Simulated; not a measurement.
# BN: the structure under pressure, part 3 of 4

Aim: for BN, follow the structure under pressure.

DFT LDA, scalar-relativistic, plane waves, PAW.

## Step 4: Relaxing cell and atoms: mesh 8×8×5

The COD entry's cell or inner coordinates are ideal or old and differ from later refinements, so a difference from it is no clean test against experiment.

input.yaml

```yaml
crystal:
  lattice:
    - [2.536, 0.0, 0.0]
    - [-1.268, 2.196240424, 0.0]
    - [0.0, 0.0, 4.199]
  atoms:
    - { symbol: B, position: [0.6666666667, 0.3333333333, 0.0] }
    - { symbol: B, position: [0.3333333333, 0.6666666667, 0.5] }
    - { symbol: "N", position: [0.6666666667, 0.3333333333, 0.375] }
    - { symbol: "N", position: [0.3333333333, 0.6666666667, 0.875] }
scf:
  occupations: { method: fixed }
output:
  forces: true
  stress: true
hamiltonian:
  xc: lda
kpoints:
  mp_grid: { grid: [8, 8, 5] }
relax:
  f_tol: 0.002
  cell: { stress_tol: 0.02, p_target: 0.0 }
```

Launch:

```console
$ dft run input.yaml --threads 1 --pin off --max-ram 8192MiB --backend cpu --events-out ev --progress --plain --runs-dir out
```

Log:

```text
Engine: dft, x86_64-unknown-linux-gnu
Pseudopotentials: kind: paw
Pseudopotential: B, paw, valence charge 3, recommended cutoff 420 eV (normal), B.paw
Pseudopotential: N, paw, valence charge 5, recommended cutoff 420 eV (normal), N.paw
Functional definition: SPW92
  exchange = slater_x
  correlation = pw_c
Crystal: 4 atoms, lattice volume = 23.387 Å³
Basis set: ecut = 420 eV, 465 PW (Γ)
Bands: 12, of which v1, the nominal top of the filled ones, is band 8 counted from 1 (7 counted from 0)
Symmetry: 12 space group operations
Space group: P63mc (ITA 186), of the structure as read, at distance tolerance 2.9e-5 Å
k-points: 30 of 320 (time reversal used)
Non-local potential: B, projectors of the file, l = 0: 2, l = 1: 2, l = 2: 1
Non-local potential: N, projectors of the file, l = 0: 2, l = 1: 2, l = 2: 1
PAW form: soft (Blöchl's): semilocal exchange-correlation on the pseudo side does not see the compensation charge
PAW frozen core: B, regenerated for the run's functional, and the local potential with it (the file was generated under x = pbe(κ = 0.804, μ = 0.2195149727645171), c = pbe(β = 0.06672455060314922))
PAW frozen core: N, regenerated for the run's functional, and the local potential with it (the file was generated under x = pbe(κ = 0.804, μ = 0.2195149727645171), c = pbe(β = 0.06672455060314922))
PAW one-centre angular grid: B, 110 points (default); XC on 64 Gauss nodes
PAW one-centre angular grid: N, 110 points (default); XC on 64 Gauss nodes
Initial density: superposition of atomic densities (neutral atoms: chi_scale 0, normalization atom), corrected by the library's trained network
Initial wavefunctions: pseudopotential atomic-orbital guess
Functional: x = slater, c = lda
SCF iter   1: F=—  HF=-1052.863929 eV  |F-HF|=—  |Δ(HF+E_count)|=         —  Δρ=9.90e-3  dr2=1.81e-2  ethr=1.77e-3  ⟨swp⟩=4.5  Hψ=1685  notcnv=0  defer=44
preconditioner: auto → none  [insulator: Δε(μ)=5.240 eV  Ē_g=17.553 eV  n_scr=2 (ndim 8)  ℏωp=30.7 eV  f_vac=0.000  ε∞_Penn≈4.1]
SCF iter   2: F=—  HF=-1052.858711 eV  |F-HF|=—  |Δ(HF+E_count)|=   5.22e-3  Δρ=3.87e-3  dr2=1.48e-3  ethr=1.13e-4  ⟨swp⟩=2.9  Hψ=857  notcnv=0  defer=59
SCF iter   3: F=—  HF=-1052.858257 eV  |F-HF|=—  |Δ(HF+E_count)|=   4.54e-4  Δρ=1.55e-3  dr2=1.80e-4  ethr=9.27e-6  ⟨swp⟩=2.0  Hψ=606  notcnv=0  defer=60
SCF iter   4: F=—  HF=-1052.858210 eV  |F-HF|=—  |Δ(HF+E_count)|=   4.77e-5  Δρ=1.72e-4  dr2=2.02e-6  ethr=1.12e-6  ⟨swp⟩=1.0  Hψ=360  notcnv=0  defer=4
SCF iter   5: F=—  HF=-1052.858210 eV  |F-HF|=—  |Δ(HF+E_count)|=   6.71e-7  Δρ=1.49e-5  dr2=1.72e-8  ethr=1.26e-8  ⟨swp⟩=2.3  Hψ=597  notcnv=0
SCF iter   6: F=-1052.858210 eV  HF=-1052.858210 eV  |F-HF|=7.50e-12  |Δ(HF+E_count)|=  4.60e-10  Δρ=1.63e-6  dr2=1.85e-10  ethr=1.08e-10  ⟨swp⟩=1.3  Hψ=1168  notcnv=0
SCF 1 converged in 6 iterations: F = -1052.858210 eV  dr2 = 1.85e-10
relax step   1: F+E_penalty+E_count = -1052.85821035 eV  Δ(F+E_penalty+E_count) = +0.000e0 eV  max|allowed force component| = 4.763e-2 eV/Å  Δτ_max = 0.0000 Å  P = -6.146 GPa  Ω = 23.387 Å³  (6 SCF iters, dr2 threshold 1.00e-7 eV, accepted)
Crystal: 4 atoms, lattice volume = 23.175 Å³
Basis set: ecut = 420 eV, 463 PW (Γ)
Initial density: handed on by an earlier stage of this run
Initial wavefunctions: those handed on with the density
iter 1 solved again at ethr=7.38e-6 eV; its pass at ethr=3.10e-3 eV (dr2=1.18e-3 eV) is discarded
SCF iter   1: F=—  HF=-1052.866268 eV  |F-HF|=—  |Δ(HF+E_count)|=         —  Δρ=2.39e-3  dr2=1.14e-3  ethr=7.38e-6  ⟨swp⟩=1.9  Hψ=1915  notcnv=0  defer=26
automatic band count: iteration 1 solves 11 bands in place of 12: the levels show a gap, and the empty bands left out lie too high to hold charge; the band table lists the bands solved (type scf.n_extra_bands for more)
preconditioner: auto → none  [insulator: Δε(μ)=5.323 eV  Ē_g=17.060 eV  n_scr=2 (ndim 8)  ℏωp=30.9 eV  f_vac=0.000  ε∞_Penn≈4.3]
SCF iter   2: F=—  HF=-1052.865866 eV  |F-HF|=—  |Δ(HF+E_count)|=   4.02e-4  Δρ=8.67e-4  dr2=1.29e-4  ethr=7.10e-6  ⟨swp⟩=2.0  Hψ=607  notcnv=0  defer=30
SCF iter   3: F=—  HF=-1052.865822 eV  |F-HF|=—  |Δ(HF+E_count)|=   4.41e-5  Δρ=2.75e-4  dr2=1.54e-5  ethr=8.09e-7  ⟨swp⟩=2.5  Hψ=573  notcnv=0  defer=1
SCF iter   4: F=-1052.865816 eV  HF=-1052.865816 eV  |F-HF|=1.26e-8  |Δ(HF+E_count)|=   5.19e-6  Δρ=4.12e-5  dr2=1.39e-7  ethr=2.50e-9  ⟨swp⟩=3.2  Hψ=1454  notcnv=0
SCF 2 converged in 4 iterations: F = -1052.865816 eV  dr2 = 1.39e-7
relax step   2: F+E_penalty+E_count = -1052.86581642 eV  Δ(F+E_penalty+E_count) = -7.606e-3 eV  max|allowed force component| = 3.669e-2 eV/Å  Δτ_max = 0.0004 Å  P = -2.523 GPa  Ω = 23.175 Å³  energy of the carried Pulay correction = +1.778e-3 eV  (4 SCF iters, dr2 threshold 4.00e-7 eV, accepted)
Crystal: 4 atoms, lattice volume = 23.028 Å³
Basis set: ecut = 420 eV, 451 PW (Γ)
iter 1 solved again at ethr=3.71e-6 eV; its pass at ethr=3.10e-3 eV (dr2=5.94e-4 eV) is discarded
SCF iter   1: F=—  HF=-1052.868489 eV  |F-HF|=—  |Δ(HF+E_count)|=         —  Δρ=1.70e-3  dr2=5.71e-4  ethr=3.71e-6  ⟨swp⟩=1.8  Hψ=1896  notcnv=0  defer=24
automatic band count: iteration 1 solves 11 bands in place of 12: the levels show a gap, and the empty bands left out lie too high to hold charge; the band table lists the bands solved (type scf.n_extra_bands for more)
preconditioner: auto → none  [insulator: Δε(μ)=5.291 eV  Ē_g=17.125 eV  n_scr=2 (ndim 8)  ℏωp=31.0 eV  f_vac=0.000  ε∞_Penn≈4.3]
SCF iter   2: F=—  HF=-1052.868287 eV  |F-HF|=—  |Δ(HF+E_count)|=   2.01e-4  Δρ=6.25e-4  dr2=6.52e-5  ethr=3.57e-6  ⟨swp⟩=2.0  Hψ=602  notcnv=0  defer=30
SCF iter   3: F=—  HF=-1052.868267 eV  |F-HF|=—  |Δ(HF+E_count)|=   2.06e-5  Δρ=2.00e-4  dr2=7.84e-6  ethr=4.07e-7  ⟨swp⟩=2.5  Hψ=572  notcnv=0
SCF iter   4: F=-1052.868264 eV  HF=-1052.868264 eV  |F-HF|=7.01e-9  |Δ(HF+E_count)|=   2.54e-6  Δρ=3.06e-5  dr2=7.61e-8  ethr=2.50e-9  ⟨swp⟩=2.8  Hψ=1408  notcnv=0
SCF 3 converged in 4 iterations: F = -1052.868264 eV  dr2 = 7.61e-8
relax step   3: F+E_penalty+E_count = -1052.86826415 eV  Δ(F+E_penalty+E_count) = -2.448e-3 eV  max|allowed force component| = 1.570e-2 eV/Å  Δτ_max = 0.0005 Å  P = +0.070 GPa  Ω = 23.028 Å³  energy of the carried Pulay correction = +3.020e-3 eV  (4 SCF iters, dr2 threshold 4.00e-7 eV, accepted)
iter 1 solved again at ethr=2.76e-9 eV; its pass at ethr=3.10e-3 eV (dr2=4.42e-7 eV) is discarded
SCF iter   1: F=—  HF=-1052.868267 eV  |F-HF|=—  |Δ(HF+E_count)|=         —  Δρ=6.93e-5  dr2=4.46e-7  ethr=2.76e-9  ⟨swp⟩=2.0  Hψ=2048  notcnv=0
automatic band count: iteration 1 solves 11 bands in place of 12: the levels show a gap, and the empty bands left out lie too high to hold charge; the band table lists the bands solved (type scf.n_extra_bands for more)
preconditioner: auto → none  [insulator: Δε(μ)=5.267 eV  Ē_g=17.119 eV  n_scr=2 (ndim 8)  ℏωp=31.0 eV  f_vac=0.000  ε∞_Penn≈4.3]
SCF iter   2: F=—  HF=-1052.868267 eV  |F-HF|=—  |Δ(HF+E_count)|=   1.28e-7  Δρ=2.96e-5  dr2=6.42e-8  ethr=2.76e-9  ⟨swp⟩=2.1  Hψ=549  notcnv=0
SCF iter   3: F=-1052.868267 eV  HF=-1052.868267 eV  |F-HF|=1.59e-9  |Δ(HF+E_count)|=   1.10e-8  Δρ=5.57e-6  dr2=2.97e-9  ethr=1.49e-10  ⟨swp⟩=4.0  Hψ=1156  notcnv=0
SCF 4 converged in 3 iterations: F = -1052.868267 eV  dr2 = 2.97e-9
relax step   4: F+E_penalty+E_count = -1052.86826676 eV  Δ(F+E_penalty+E_count) = -2.611e-6 eV  max|allowed force component| = 6.192e-3 eV/Å  Δτ_max = 0.0002 Å  P = +0.060 GPa  Ω = 23.028 Å³  energy of the carried Pulay correction = +3.019e-3 eV  (3 SCF iters, dr2 threshold 2.38e-8 eV, accepted)
Crystal: 4 atoms, lattice volume = 23.031 Å³
iter 1 solved again at ethr=5.88e-9 eV; its pass at ethr=3.10e-3 eV (dr2=9.41e-7 eV) is discarded
SCF iter   1: F=—  HF=-1052.868250 eV  |F-HF|=—  |Δ(HF+E_count)|=         —  Δρ=8.66e-5  dr2=1.07e-6  ethr=5.88e-9  ⟨swp⟩=2.0  Hψ=2039  notcnv=0
automatic band count: iteration 1 solves 11 bands in place of 12: the levels show a gap, and the empty bands left out lie too high to hold charge; the band table lists the bands solved (type scf.n_extra_bands for more)
preconditioner: auto → none  [insulator: Δε(μ)=5.265 eV  Ē_g=17.118 eV  n_scr=2 (ndim 8)  ℏωp=30.9 eV  f_vac=0.000  ε∞_Penn≈4.3]
SCF iter   2: F=—  HF=-1052.868249 eV  |F-HF|=—  |Δ(HF+E_count)|=   4.24e-7  Δρ=3.38e-5  dr2=1.34e-7  ethr=5.88e-9  ⟨swp⟩=2.6  Hψ=577  notcnv=0
SCF iter   3: F=-1052.868249 eV  HF=-1052.868249 eV  |F-HF|=1.32e-8  |Δ(HF+E_count)|=   4.72e-8  Δρ=1.06e-5  dr2=1.75e-8  ethr=4.40e-10  ⟨swp⟩=4.0  Hψ=1156  notcnv=0
SCF 5 converged in 3 iterations: F = -1052.868249 eV  dr2 = 1.75e-8
relax step   5: F+E_penalty+E_count = -1052.86824928 eV  Δ(F+E_penalty+E_count) = +1.748e-5 eV  max|allowed force component| = 2.035e-3 eV/Å  Δτ_max = 0.0001 Å  P = +0.009 GPa  Ω = 23.031 Å³  energy of the carried Pulay correction = +2.995e-3 eV  (3 SCF iters, dr2 threshold 7.04e-8 eV, accepted)
Crystal: 4 atoms, lattice volume = 23.032 Å³
iter 1 solved again at ethr=8.83e-10 eV; its pass at ethr=3.10e-3 eV (dr2=1.41e-7 eV) is discarded
SCF iter   1: F=—  HF=-1052.868246 eV  |F-HF|=—  |Δ(HF+E_count)|=         —  Δρ=3.42e-5  dr2=1.57e-7  ethr=8.83e-10  ⟨swp⟩=2.4  Hψ=2027  notcnv=0
automatic band count: iteration 1 solves 11 bands in place of 12: the levels show a gap, and the empty bands left out lie too high to hold charge; the band table lists the bands solved (type scf.n_extra_bands for more)
preconditioner: auto → none  [insulator: Δε(μ)=5.264 eV  Ē_g=17.118 eV  n_scr=2 (ndim 8)  ℏωp=30.9 eV  f_vac=0.000  ε∞_Penn≈4.3]
SCF iter   2: F=—  HF=-1052.868246 eV  |F-HF|=—  |Δ(HF+E_count)|=   5.74e-8  Δρ=1.36e-5  dr2=1.98e-8  ethr=8.83e-10  ⟨swp⟩=2.6  Hψ=588  notcnv=0
SCF iter   3: F=-1052.868246 eV  HF=-1052.868246 eV  |F-HF|=2.24e-9  |Δ(HF+E_count)|=   5.76e-9  Δρ=4.80e-6  dr2=3.22e-9  ethr=2.21e-11  ⟨swp⟩=4.4  Hψ=1185  notcnv=0
SCF 6 converged in 3 iterations: F = -1052.868246 eV  dr2 = 3.22e-9
relax step   6: F+E_penalty+E_count = -1052.86824563 eV  Δ(F+E_penalty+E_count) = +3.658e-6 eV  max|allowed force component| = 2.873e-6 eV/Å  Δτ_max = 0.0000 Å  P = -0.001 GPa  Ω = 23.032 Å³  energy of the carried Pulay correction = +2.991e-3 eV  (3 SCF iters, dr2 threshold 3.54e-9 eV, accepted)
Initial wavefunctions: pseudopotential atomic-orbital guess (no wavefunctions were taken with the density)
iter 1 solved again at ethr=1.45e-8 eV; its pass at ethr=3.10e-3 eV (dr2=2.33e-6 eV) is discarded
SCF iter   1: F=—  HF=-1052.865129 eV  |F-HF|=—  |Δ(HF+E_count)|=         —  Δρ=1.69e-4  dr2=9.55e-7  ethr=1.45e-8  ⟨swp⟩=3.0  Hψ=2778  notcnv=0  defer=57
preconditioner: auto → none  [insulator: Δε(μ)=5.263 eV  Ē_g=17.775 eV  n_scr=2 (ndim 8)  ℏωp=30.9 eV  f_vac=0.000  ε∞_Penn≈4.0]
SCF iter   2: F=—  HF=-1052.865129 eV  |F-HF|=—  |Δ(HF+E_count)|=   5.59e-7  Δρ=7.98e-5  dr2=2.21e-7  ethr=5.97e-9  ⟨swp⟩=2.5  Hψ=601  notcnv=0  defer=14
SCF iter   3: F=—  HF=-1052.865129 eV  |F-HF|=—  |Δ(HF+E_count)|=   8.66e-8  Δρ=2.64e-5  dr2=4.73e-8  ethr=1.38e-9  ⟨swp⟩=2.4  Hψ=596  notcnv=0  defer=14
SCF iter   4: F=—  HF=-1052.865129 eV  |F-HF|=—  |Δ(HF+E_count)|=   4.33e-9  Δρ=2.27e-6  dr2=3.18e-10  ethr=2.96e-10  ⟨swp⟩=2.0  Hψ=575  notcnv=0  defer=14
SCF iter   5: F=-1052.865129 eV  HF=-1052.865129 eV  |F-HF|=4.55e-13  |Δ(HF+E_count)|=  6.82e-11  Δρ=2.12e-7  dr2=2.91e-12  ethr=1.00e-12  ⟨swp⟩=4.1  Hψ=1696  notcnv=0
SCF 7 converged in 5 iterations: F = -1052.865129 eV  dr2 = 2.91e-12
relax step   7: F+E_penalty+E_count = -1052.86512921 eV  Δ(F+E_penalty+E_count) = +3.116e-3 eV  max|allowed force component| = 6.502e-5 eV/Å  Δτ_max = 0.0000 Å  P = -0.199 GPa  Ω = 23.032 Å³  stress off target by 2.06e-1 GPa  SCF on the basis re-selected at this cell (its energy is not comparable with the rows above)  (5 SCF iters)
basis re-selected at this cell: Δ(F+E_penalty+E_count) = +3.116e-3 eV, ΔP = -0.198 GPa vs the last step (what re-selecting the basis moved, of the pressure what is left beyond the Pulay correction that the steps carried, after the strain that the cell walked since its last selection, with what the two solves' SCF thresholds leave and, on support functions, any second-order correction that the steps lacked; it is no measure of the basis error at this ecutwfc). This SCF's stress stands 2.06e-1 GPa from its target on what of the cell is left free (relax.cell.stress_tol is 2.00e-2 GPa) and its largest allowed force component is 6.50e-5 eV/Å (relax.f_tol is 2.00e-3 eV/Å): not within both, so this SCF does not close the relaxation
Crystal: 4 atoms, lattice volume = 23.021 Å³
iter 1 solved again at ethr=2.11e-8 eV; its pass at ethr=3.10e-3 eV (dr2=3.38e-6 eV) is discarded
SCF iter   1: F=—  HF=-1052.865232 eV  |F-HF|=—  |Δ(HF+E_count)|=         —  Δρ=1.29e-4  dr2=3.25e-6  ethr=2.11e-8  ⟨swp⟩=1.0  Hψ=1860  notcnv=0
automatic band count: iteration 1 solves 11 bands in place of 12: the levels show a gap, and the empty bands left out lie too high to hold charge; the band table lists the bands solved (type scf.n_extra_bands for more)
preconditioner: auto → none  [insulator: Δε(μ)=5.264 eV  Ē_g=17.124 eV  n_scr=2 (ndim 8)  ℏωp=31.0 eV  f_vac=0.000  ε∞_Penn≈4.3]
SCF iter   2: F=—  HF=-1052.865231 eV  |F-HF|=—  |Δ(HF+E_count)|=   1.15e-6  Δρ=4.63e-5  dr2=3.66e-7  ethr=2.03e-8  ⟨swp⟩=2.0  Hψ=543  notcnv=0
SCF iter   3: F=-1052.865231 eV  HF=-1052.865231 eV  |F-HF|=2.35e-8  |Δ(HF+E_count)|=   1.24e-7  Δρ=1.46e-5  dr2=4.32e-8  ethr=6.62e-10  ⟨swp⟩=4.0  Hψ=1165  notcnv=0
SCF 8 converged in 3 iterations: F = -1052.865231 eV  dr2 = 4.32e-8
relax step   8: F+E_penalty+E_count = -1052.86523071 eV  Δ(F+E_penalty+E_count) = -1.015e-4 eV  max|allowed force component| = 9.623e-5 eV/Å  Δτ_max = 0.0000 Å  P = -0.004 GPa  Ω = 23.021 Å³  energy of the carried Pulay correction = +9.452e-5 eV  (3 SCF iters, dr2 threshold 1.06e-7 eV, accepted)
iter 1 solved again at ethr=2.55e-8 eV; its pass at ethr=3.10e-3 eV (dr2=4.08e-6 eV) is discarded
SCF iter   1: F=—  HF=-1052.865182 eV  |F-HF|=—  |Δ(HF+E_count)|=         —  Δρ=1.52e-5  dr2=4.23e-8  ethr=2.55e-8  ⟨swp⟩=3.0  Hψ=2777  notcnv=0  defer=57
preconditioner: auto → none  [insulator: Δε(μ)=5.262 eV  Ē_g=17.780 eV  n_scr=2 (ndim 8)  ℏωp=31.0 eV  f_vac=0.000  ε∞_Penn≈4.0]
SCF iter   2: F=—  HF=-1052.865183 eV  |F-HF|=—  |Δ(HF+E_count)|=   6.91e-7  Δρ=6.89e-6  dr2=6.06e-9  ethr=2.65e-10  ⟨swp⟩=2.6  Hψ=599  notcnv=0  defer=14
SCF iter   3: F=—  HF=-1052.865183 eV  |F-HF|=—  |Δ(HF+E_count)|=   1.41e-9  Δρ=2.49e-6  dr2=1.18e-9  ethr=3.79e-11  ⟨swp⟩=2.5  Hψ=607  notcnv=0  defer=14
SCF iter   4: F=—  HF=-1052.865183 eV  |F-HF|=—  |Δ(HF+E_count)|=  3.27e-10  Δρ=4.51e-7  dr2=1.45e-11  ethr=7.39e-12  ⟨swp⟩=2.2  Hψ=573  notcnv=0  defer=14
SCF iter   5: F=-1052.865183 eV  HF=-1052.865183 eV  |F-HF|=0.00e0  |Δ(HF+E_count)|=  4.55e-13  Δρ=2.84e-8  dr2=8.01e-14  ethr=1.00e-12  ⟨swp⟩=5.0  Hψ=1334  notcnv=0
SCF 9 converged in 5 iterations: F = -1052.865183 eV  dr2 = 8.01e-14
relax step   9: F+E_penalty+E_count = -1052.86518296 eV  Δ(F+E_penalty+E_count) = +4.775e-5 eV  max|allowed force component| = 9.658e-5 eV/Å  Δτ_max = 0.0000 Å  P = -0.004 GPa  Ω = 23.021 Å³  stress off target by 4.98e-3 GPa  SCF on the basis re-selected at this cell (its energy is not comparable with the rows above)  (5 SCF iters)
basis re-selected at this cell: Δ(F+E_penalty+E_count) = +4.775e-5 eV, ΔP = -0.000 GPa vs the last step (what re-selecting the basis moved, of the pressure what is left beyond the Pulay correction that the steps carried, after the strain that the cell walked since its last selection, with what the two solves' SCF thresholds leave and, on support functions, any second-order correction that the steps lacked; it is no measure of the basis error at this ecutwfc). This SCF's stress stands 4.98e-3 GPa from its target on what of the cell is left free (relax.cell.stress_tol is 2.00e-2 GPa) and its largest allowed force component is 9.66e-5 eV/Å (relax.f_tol is 2.00e-3 eV/Å): within both
SCF converged after 5 iterations
Free energy (F): -1052.865183 eV
Harris-Foulkes:  -1052.865183 eV  (|F-HF|=0.00e0)
Internal energy: -1052.865183 eV  (E = F + TS)
E sigma→0 (E₀):  -1052.865183 eV
Fermi energy:    11.511044 eV
--- Per-component energies (eV) ---
  E_band       = 54.243238
  E_kinetic    = 373.567635
  E_local      = -349.959860  (includes V_loc(G=0)·N_el)
  E_nonlocal   = 117.565128
  E_hartree    = 96.767586
  E_xc         = -185.961100
  E_vxc        = -232.180766  (∫ρ·V_xc dr)
  E_paw        = -383.031580  (= ΣΔE_a)
  E_vpaw       = -48.284268  (= ΣTr[D̂ρ^β])
  E_aug_tail   = 0.000194  (compensation charges beyond the density's cutoff)
  E_ewald      = -722.064944
  E_core_change = 0.251757  (= ΣΔE_core)
  E_smearing   = -0.000000  (= −TS)
  E_closure    = 0.000000  (closes the sum)
  Σ components = -1052.865183   (vs F -1052.865183, Δ=0.00e0)
--- Forces (eV/Å), atoms counted from 1 ---
  atom   1  B     -0.00000000     0.00000000    -0.00009683
  atom   2  B     -0.00000000    -0.00000000    -0.00009683
  atom   3  N     -0.00000000    -0.00000000     0.00009632
  atom   4  N      0.00000000     0.00000000     0.00009632
  max |Σ_I F_I| component: 1.01e-6 eV/Å
--- Stress (GPa, compression-positive) ---
       -0.004981       0.000000       0.000000
       -0.000000      -0.004981       0.000000
        0.000000       0.000000      -0.002498
  P = ⅓ Tr σ = -0.0042 GPa (-0.042 kbar)
--- Relaxed structure (7 steps of the walk, 7 accepted, 2 SCFs on fresh bases) ---
  F+E_penalty+E_count = -1052.86518296 eV   max|allowed force component| = 9.658e-5 eV/Å   (the final SCF, on the basis selected at the relaxed cell)
  cell:  # Å, volume = 23.0206 Å³
    - [2.5232428706916132, 0.0, 1.77907190024798e-34]
    - [-1.2616214353458066, 2.1851924259369104, 3.7385564771053066e-35]
    - [2.9457109263157483e-34, 2.415482959578914e-34, 4.175104712904362]
  atoms:
    - { symbol: B, position: [0.6666666666666667, 0.33333333333333337, 0.00030013404948191116] }
    - { symbol: B, position: [0.33333333333333337, 0.6666666666666667, 0.5003001340494818] }
    - { symbol: N, position: [0.6666666666666667, 0.33333333333333337, 0.3746998659505182] }
    - { symbol: N, position: [0.33333333333333337, 0.6666666666666667, 0.8746998659505181] }
```

Wall time 12 s (1 thread of Intel Xeon at 2.30GHz, shared host); peak memory 0.32 GiB.

Relaxation path:

```csv
step,energy from step 1 (eV/cell),largest force component (eV/Å),pressure (GPa),volume (Å³)
1,0.0000,0.0476,-6.15,23.39
2,-0.0076,0.0367,-2.52,23.18
3,-0.0101,0.0157,0.07,23.03
4,-0.0101,0.0062,0.06,23.03
5,-0.0100,0.0020,0.01,23.03
6,-0.0100,0.0000,0.00,23.03
7,-0.0069,0.0001,-0.20,23.03
8,-0.0070,0.0001,0.00,23.02
9,-0.0070,0.0001,0.00,23.02
```

Step 1 is the start. Steps 7, 9 each repeat the geometry before them on a plane-wave basis chosen anew, so the energy can jump there without any move.

«Before» is this run's own start.

|  | before | after | change |
| --- | --- | --- | --- |
| a (Å) | 2.536 | 2.523 | -0.5 % |
| b (Å) | 2.536 | 2.523 | -0.5 % |
| c (Å) | 4.199 | 4.175 | -0.6 % |
| volume (Å³/atom) | 5.85 | 5.76 | -1.6 % |
| shortest distance (Å) | 1.555 | 1.548 | -0.5 % |
| space group (0.01 Å) | P6_3mc | P6_3mc | same |

Forces and stress were held to the start's 12 operations: a distortion of lower symmetry was not tested.

[end of part 3 of 4]
